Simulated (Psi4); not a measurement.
# BLYP/def2-TZVP run of HNO2 (nitrous acid)

Aim: the vertical singlet–triplet gap of HNO2 (nitrous acid) at BLYP/def2-TZVP, from 2 runs. 

The results are computed with Psi4 1.11.

**What is known from experiment.**

Nitrous acid has planar trans and cis conformers, which need separate calculations. For the ideal gas at 0 K, a reference work gives formation enthalpies from the elements of $-17.37 \pm 0.32$ kcal/mol (trans) and $-16.85 \pm 0.32$ kcal/mol (cis) [1]. Another compilation gives $-78.66$ and $-76.57$ kJ/mol, respectively, for the gas [2]; these fit room temperature rather than 0 K, since the thermal shift makes the formation enthalpy more negative by roughly 6 kJ/mol. Both place trans lower, by $0.52$ kcal/mol [1] and $2.09$ kJ/mol [2]. Zero-point energy makes the 0 K formation enthalpies less negative than static reaction energies, by roughly 5 kcal/mol. The total dipole moment of the gas-phase cis conformer is compiled as $1.423$ D [4].

Infrared spectra were taken at 11 K in solid argon, on material sublimed from electron-irradiated ice and redeposited with the argon; both conformers were identified by comparison with literature band positions [3]. The trans lines include the O–H stretch at $3568.4$ cm$^{-1}$, the N=O stretch at $1688.1$ cm$^{-1}$ and, as the lower member of a close pair, the N–O–H bend at $1263.8$ cm$^{-1}$ [3]. For cis, the N=O stretch lies at $1632.8$ cm$^{-1}$ and the N–O stretch at $850.2$ cm$^{-1}$ [3]. These are anharmonic fundamentals of a molecule held in a matrix. A harmonic calculation should place the O–H stretch higher, by roughly 200 cm$^{-1}$, mostly through anharmonicity, with a smaller contribution from the lowering of this mode by argon.

Sources

[1] a printed reference work, on enthalpies of formation of small gas molecules
[2] a printed reference work, on thermochemical data and chemical exergy of inorganic compounds
[3] "VIZSLA -- Versatile Ice Zigzag Sublimation Setup for Laboratory Astrochemistry" (2021, arXiv:2107.00445)
[4] a printed reference work, on electric dipole moments of small molecules

This is context; the session makes no direct comparison.

### 1 The system as given

HNO2 has 4 atoms, charge 0, and is taken as a singlet. SMILES: `O=NO`. Geometry: relaxed at PBE0-D4/def2-TZVP.

Bond lengths: O1–N2 1.162 Å, N2–O3 1.397 Å, O3–H4 0.967 Å. Angles: O1–N2–O3 111.2°, N2–O3–H4 102.9°.

### 2 Energy and forces at BLYP/def2-TZVP

Contents of job.py:

```python
import psi4

psi4.set_memory('2200 MB')
psi4.set_num_threads(1)
psi4.core.set_output_file('psi4.out', False)

molecule = psi4.geometry("""
0 1
O      0.413650     0.047230     1.437260
N      0.320150    -0.419400     0.377370
O     -0.362650     0.434660    -0.492650
H     -0.371140    -0.062490    -1.321980
units angstrom
symmetry c1
no_reorient
no_com
""")

psi4.set_options({
    'puream': True,
    'e_convergence': 1e-09,
    'd_convergence': 1e-08,
    'scf_type': 'pk',
    'dft_radial_points': 99,
    'dft_spherical_points': 590,
})

e, wfn = psi4.gradient('blyp/def2-TZVP', molecule=molecule, return_wfn=True)
psi4.oeprop(wfn, 'MAYER_INDICES', 'QUADRUPOLE', 'WIBERG_LOWDIN_INDICES', title='BLYP')
print('gradient / Eh bohr^-1')
print(e.np.round(6))
print(f'energy = {wfn.energy():.10f} Eh')
for k, v in sorted(psi4.core.scalar_variables().items()):
    print(f'{k:45s} {v:18.10f}')
```

The run is started by

```bash
$ python job.py
```

psi4.out:

```text
[...]
  Running in c1 symmetry.
[...]
  Nuclear repulsion =   70.553867106049779
[...]
  Multiplicity = 1
[...]
  Nalpha       = 12
  Nbeta        = 12
[...]
    Number of basis functions: 99
[...]
   @RKS iter   1:  -205.61160373206425   -1.06828e-01   7.26610e-03 DIIS/ADIIS
[...]
   @RKS iter  11:  -205.78258016009775   -6.25278e-12   5.65318e-09 DIIS
[...]
    Orbital Energies [Eh]
    ---------------------
    Doubly Occupied:
       1A    -18.849643     2A    -18.847186     3A    -14.179262
       4A     -1.140677     5A     -0.978498     6A     -0.623587
       7A     -0.513983     8A     -0.464299     9A     -0.455644
      10A     -0.366419    11A     -0.313947    12A     -0.235277
[...]
  @RKS Final Energy:  -205.78258016009775
   => Energetics <=
    Nuclear Repulsion Energy =             70.5538671060497791
    One-Electron Energy =                -421.2336896243818956
    Two-Electron Energy =                 169.2440419128199096
    DFT Exchange-Correlation Energy =     -24.3467995545855374
    Empirical Dispersion Energy =           0.0000000000000000
    VV10 Nonlocal Energy =                  0.0000000000000000
    Total Energy =                       -205.7825801600977513
[...]
  -Total Gradient:
     Atom            X                  Y                   Z
    ------   -----------------  -----------------  -----------------
       1       -0.004663894590    -0.014166470339    -0.038183013085
       2       -0.012586501389     0.034201600583     0.013716820979
       3        0.016737341634    -0.026371823155     0.012562693639
       4        0.000515677924     0.006335972468     0.011910971361
[...]
 Multipole Moments:
 ------------------------------------------------------------------------------------
     Multipole            Electronic (a.u.)      Nuclear  (a.u.)        Total (a.u.)
 ------------------------------------------------------------------------------------
 L = 1.  Multiply by 2.5417464519 to convert [e a0] to [Debye]
 Dipole X            :         -4.4177635            4.3046260           -0.1131374
 Dipole Y            :         -1.8774427            1.6191740           -0.2582686
 Dipole Z            :        -17.5627396           16.7741351           -0.7886045
 Magnitude           :                                                    0.8374962
 L = 2.  Multiply by 1.3450342976 to convert [e a0^2] to [Debye ang]
 Quadrupole XX       :        -24.0328844           11.6994791          -12.3334053
 Quadrupole XY       :          7.9601123           -7.2187144            0.7413979
[...]
```

On the terminal:

```text
gradient / Eh bohr^-1
[[-0.004664 -0.014166 -0.038183]
 [-0.012587  0.034202  0.013717]
 [ 0.016737 -0.026372  0.012563]
 [ 0.000516  0.006336  0.011911]]
energy = -205.7825801601 Eh
CURRENT ENERGY                                   -205.7825801601
CURRENT REFERENCE ENERGY                         -205.7825801601
DD SOLVATION ENERGY                                 0.0000000000
DFT FUNCTIONAL TOTAL ENERGY                      -205.7825801601
DFT TOTAL ENERGY                                 -205.7825801601
DFT VV10 ENERGY                                     0.0000000000
DFT XC ENERGY                                     -24.3467995546
GRID ELECTRONS ALPHA                               11.9999999942
GRID ELECTRONS BETA                                11.9999999942
GRID ELECTRONS TOTAL                               23.9999999884
NUCLEAR REPULSION ENERGY                           70.5538671060
ONE-ELECTRON ENERGY                              -421.2336896244
PCM POLARIZATION ENERGY                             0.0000000000
PE ENERGY                                           0.0000000000
SCF ITERATION ENERGY                             -205.7825801601
SCF ITERATIONS                                     11.0000000000
SCF TOTAL ENERGY                                 -205.7825801601
TWO-ELECTRON ENERGY                               169.2440419128
XC GRID RADIAL POINTS                              99.0000000000
XC GRID SPHERICAL POINTS                          590.0000000000
XC GRID TOTAL POINTS                           225159.0000000000
```

Run time: 8.4 s. Hardware: 1 thread of AMD EPYC 9R45 (Zen 5), shared host; peak memory 0.95 GiB.

### 3 The triplet

Contents of hno2.xyz:

```xyz
4
HNO2
O      0.413650     0.047230     1.437260
N      0.320150    -0.419400     0.377370
O     -0.362650     0.434660    -0.492650
H     -0.371140    -0.062490    -1.321980
```

Contents of run_ase.py:

```python
import numpy as np
from ase.calculators.psi4 import Psi4
from ase.io import read

atoms = read('hno2.xyz')
calc = Psi4(atoms=atoms, method='blyp', basis='def2-TZVP', memory='2200MB', num_threads=1, charge=0, multiplicity=3, label='calc', reference='uks')
calc.psi4.set_options({'puream': True, 'e_convergence': 1e-09, 'd_convergence': 1e-08, 'scf_type': 'pk', 'dft_radial_points': 99, 'dft_spherical_points': 590, 'maxiter': 100})
atoms.calc = calc

forces = atoms.get_forces()
print(f'energy: {atoms.get_potential_energy():.6f} eV')
print('forces / eV A^-1')
print(np.round(forces, 5))
```

The run is started by

```bash
$ python run_ase.py
```

calc.dat:

```text
[...]
  Running in c1 symmetry.
[...]
  Nuclear repulsion =   70.553867106049779
[...]
  Multiplicity = 3
[...]
  Nalpha       = 13
  Nbeta        = 11
[...]
    Number of basis functions: 99
[...]
   @UKS iter   1:  -205.55072722351287   -4.59518e-02   6.32938e-03 ADIIS/DIIS
[...]
   @UKS iter  12:  -205.68710260322365   -1.40972e-11   9.27223e-09 DIIS
[...]
   @S^2 Observed:                2.004226952E+00
[...]
    Orbital Energies [Eh]
    ---------------------
    Alpha Occupied:
       1A    -18.862021     2A    -18.858803     3A    -14.137422
       4A     -1.142534     5A     -0.990108     6A     -0.634243
       7A     -0.530850     8A     -0.467586     9A     -0.466481
      10A     -0.384764    11A     -0.320109    12A     -0.273200
      13A     -0.132368
    Alpha Virtual:
      14A     -0.008105    15A      0.070566    16A      0.176249
      17A      0.252399    18A      0.283504    19A      0.295078
      20A      0.319061    21A      0.374853    22A      0.387154
      23A      0.411500    24A      0.441998    25A      0.443839
[...]
  @UKS Final Energy:  -205.68710260322365
   => Energetics <=
    Nuclear Repulsion Energy =             70.5538671060497791
    One-Electron Energy =                -421.2606470770053875
    Two-Electron Energy =                 169.4099177021052185
    DFT Exchange-Correlation Energy =     -24.3902403343732601
    Empirical Dispersion Energy =           0.0000000000000000
    VV10 Nonlocal Energy =                  0.0000000000000000
    Total Energy =                       -205.6871026032236500
[...]
 Multipole Moments:
 ------------------------------------------------------------------------------------
     Multipole            Electronic (a.u.)      Nuclear  (a.u.)        Total (a.u.)
 ------------------------------------------------------------------------------------
 L = 1.  Multiply by 2.5417464519 to convert [e a0] to [Debye]
 Dipole X            :          0.3157837           -0.4475488           -0.1317651
 Dipole Y            :         -0.1747515           -0.0906441           -0.2653956
 Dipole Z            :          0.7573924           -1.6187798           -0.8613874
 Magnitude           :                                                    0.9109255
[...]
  -Total Gradient:
     Atom            X                  Y                   Z
    ------   -----------------  -----------------  -----------------
       1       -0.022972437246    -0.031473244409    -0.126327892431
       2        0.001940242321     0.045053664062     0.079012386035
       3        0.019130137650    -0.017394224978     0.034908895590
       4        0.001904783368     0.003813056521     0.012414375397
[...]
```

The script printed:

```text
energy: -5597.031149 eV
forces / eV A^-1
[[ 1.18129  1.61842  6.49604]
 [-0.09977 -2.31675 -4.06298]
 [-0.98371  0.89445 -1.79509]
 [-0.09795 -0.19608 -0.63837]]
```

It took 13 s on 1 thread of AMD EPYC 9R45 (Zen 5), shared host; peak memory 0.97 GiB.

### 4 Results

Level: BLYP/def2-TZVP.

| quantity | value |
| --- | --- |
| singlet: total energy | -205.78258 Eh |
| singlet: dipole moment | 2.13 D |
| singlet: HOMO energy | -6.40 eV |
| singlet: LUMO energy | -3.24 eV |
| singlet: HOMO–LUMO gap | 3.16 eV |
| singlet: largest force on an atom | 2.108 eV/Å |
| triplet: total energy | -205.68710 Eh |
| triplet: dipole moment | 2.32 D |
| triplet: HOMO energy (highest over α and β) | -3.60 eV |
| triplet: ⟨S²⟩ | 2.004 |
| triplet: largest force on an atom | 6.798 eV/Å |
| vertical energy of the triplet above the singlet | 2.598 eV |

In words: At this shape the triplet lies 2.60 eV (60 kcal/mol) above the singlet. The largest force (singlet) is 2.11 eV/Å: the shape isn't a stationary point for this species at this level.
